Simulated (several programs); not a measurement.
Many methods on one cell: SrTiO3 (Pm-3m)

Measured values to be reproduced:
- volume: 11.91 Å³ an atom (from the lattice constants; cubic cell edge; 298.15 K; a printed reference work on lattice parameters of perovskite-type crystals)

SrTiO3 (Pm-3m) from a database structure, relaxed with r2SCAN in the unnamed code, was computed with several methods. Space group Pm-3m (No. 221), cubic; conventional cell a = 3.907 Å, 11.93 Å³ an atom. Around Sr lie 12 O at 2.76 Å; around Ti lie 6 O at 1.95 Å; around O lie 2 Ti at 1.95 Å and 4 Sr at 2.76 Å. (Simulation; spin polarisation is off.)

```yaml
crystal:
  lattice:
    - [3.90685, 0.00000, 0.00000]
    - [0.00000, 3.90685, 0.00000]
    - [0.00000, 0.00000, 3.90685]
  atoms:
    - { symbol: Sr, position: [0.00000, 0.00000, 0.00000] }
    - { symbol: Ti, position: [0.50000, 0.50000, 0.50000] }
    - { symbol: O, position: [0.50000, 0.00000, 0.50000] }
    - { symbol: O, position: [0.50000, 0.50000, 0.00000] }
    - { symbol: O, position: [0.00000, 0.50000, 0.50000] }
```

Gaps and times are for a single point on this cell; volume and bulk modulus come from each method's own relaxation or energy curve at fixed shape. Times are rough, from shared hosts (Arm Neoverse V1; Arm Neoverse V2). Gaps from k meshes are read at a limited set of points (mesh, symmetry points, PBE's band edges), so each method's own least gap may be somewhat smaller. Minimal bases can be far off for gaps. Times of the plane-wave ladder aren't listed, since it ran on unlike processors and cards. GLLB-SC's gap includes the derivative discontinuity. d marks a direct gap, i an indirect one (no mark: not told apart), a dash a value that wasn't computed or didn't pass its checks.

```json
{"method": "PBEsol", "kind": "semilocal", "gap (eV)": "–", "own volume (Å³/atom)": "11.78", "bulk modulus (GPa)": "–", "atoms computed": "5", "processor time": "–"}
{"method": "light PBE (260 eV and a coarse mesh)", "kind": "light plane-wave", "gap (eV)": "1.49 i", "own volume (Å³/atom)": "–", "bulk modulus (GPa)": "–", "atoms computed": "5", "processor time": "0.72 s"}
{"method": "PBE", "kind": "semilocal", "gap (eV)": "1.88 i", "own volume (Å³/atom)": "12.20", "bulk modulus (GPa)": "170", "atoms computed": "5", "processor time": "–"}
{"method": "LDA", "kind": "semilocal", "gap (eV)": "1.78 i", "own volume (Å³/atom)": "11.45", "bulk modulus (GPa)": "–", "atoms computed": "5", "processor time": "–"}
{"method": "r2SCAN", "kind": "semilocal", "gap (eV)": "2.26 i", "own volume (Å³/atom)": "11.93", "bulk modulus (GPa)": "189", "atoms computed": "5", "processor time": "–"}
{"method": "PBE/SZV (CP2K)", "kind": "small basis", "gap (eV)": "1.29 i", "own volume (Å³/atom)": "12.80", "bulk modulus (GPa)": "170", "atoms computed": "5", "processor time": "–"}
{"method": "GLLB-SC (GPAW)", "kind": "model potential", "gap (eV)": "3.90", "own volume (Å³/atom)": "–", "bulk modulus (GPa)": "–", "atoms computed": "5", "processor time": "–"}
{"method": "PBE+SOC", "kind": "semilocal", "gap (eV)": "1.87 i", "own volume (Å³/atom)": "–", "bulk modulus (GPa)": "–", "atoms computed": "5", "processor time": "–"}
{"method": "PBE/DZVP (CP2K)", "kind": "small basis", "gap (eV)": "1.79 i", "own volume (Å³/atom)": "12.25", "bulk modulus (GPa)": "175", "atoms computed": "5", "processor time": "–"}
{"method": "HSE06", "kind": "hybrid", "gap (eV)": "3.32 i", "own volume (Å³/atom)": "–", "bulk modulus (GPa)": "–", "atoms computed": "5", "processor time": "–"}
{"method": "PBE0", "kind": "hybrid", "gap (eV)": "4.07 i", "own volume (Å³/atom)": "–", "bulk modulus (GPa)": "–", "atoms computed": "5", "processor time": "–"}
{"method": "DDH-PBE0", "kind": "hybrid", "gap (eV)": "3.24 i", "own volume (Å³/atom)": "–", "bulk modulus (GPa)": "–", "atoms computed": "5", "processor time": "–"}
{"method": "r2SCAN0", "kind": "hybrid", "gap (eV)": "4.38 i", "own volume (Å³/atom)": "–", "bulk modulus (GPa)": "–", "atoms computed": "5", "processor time": "–"}
```

Against HSE06 (3.32 eV) and with closed or daggered gaps left aside, the nearest gap at the points sampled is that of DDH-PBE0 (-0.08 eV) and the farthest that of PBE/SZV (CP2K) (-2.03 eV). HSE06 is only a yardstick of convenience, and nearness to it can be luck.

Volumes against r2SCAN's: PBEsol -1.2 %, PBE +2.3 %, LDA -4.0 %, PBE/SZV (CP2K) +7.3 %, PBE/DZVP (CP2K) +2.7 %.

Comparison with experiment:
- Volume, measured 11.91 Å³ an atom: PBEsol -1.1 %, PBE +2.4 %, LDA -3.9 %, r2SCAN +0.1 %, PBE/SZV (CP2K) +7.5 %, PBE/DZVP (CP2K) +2.8 %.
The calculations are for a static lattice; samples hold vibrations, temperature and, in optical gaps, excitons. A measured value is shown where most reports agree with it, and only for the quantities listed.

Only the rows marked +SOC include spin-orbit coupling.
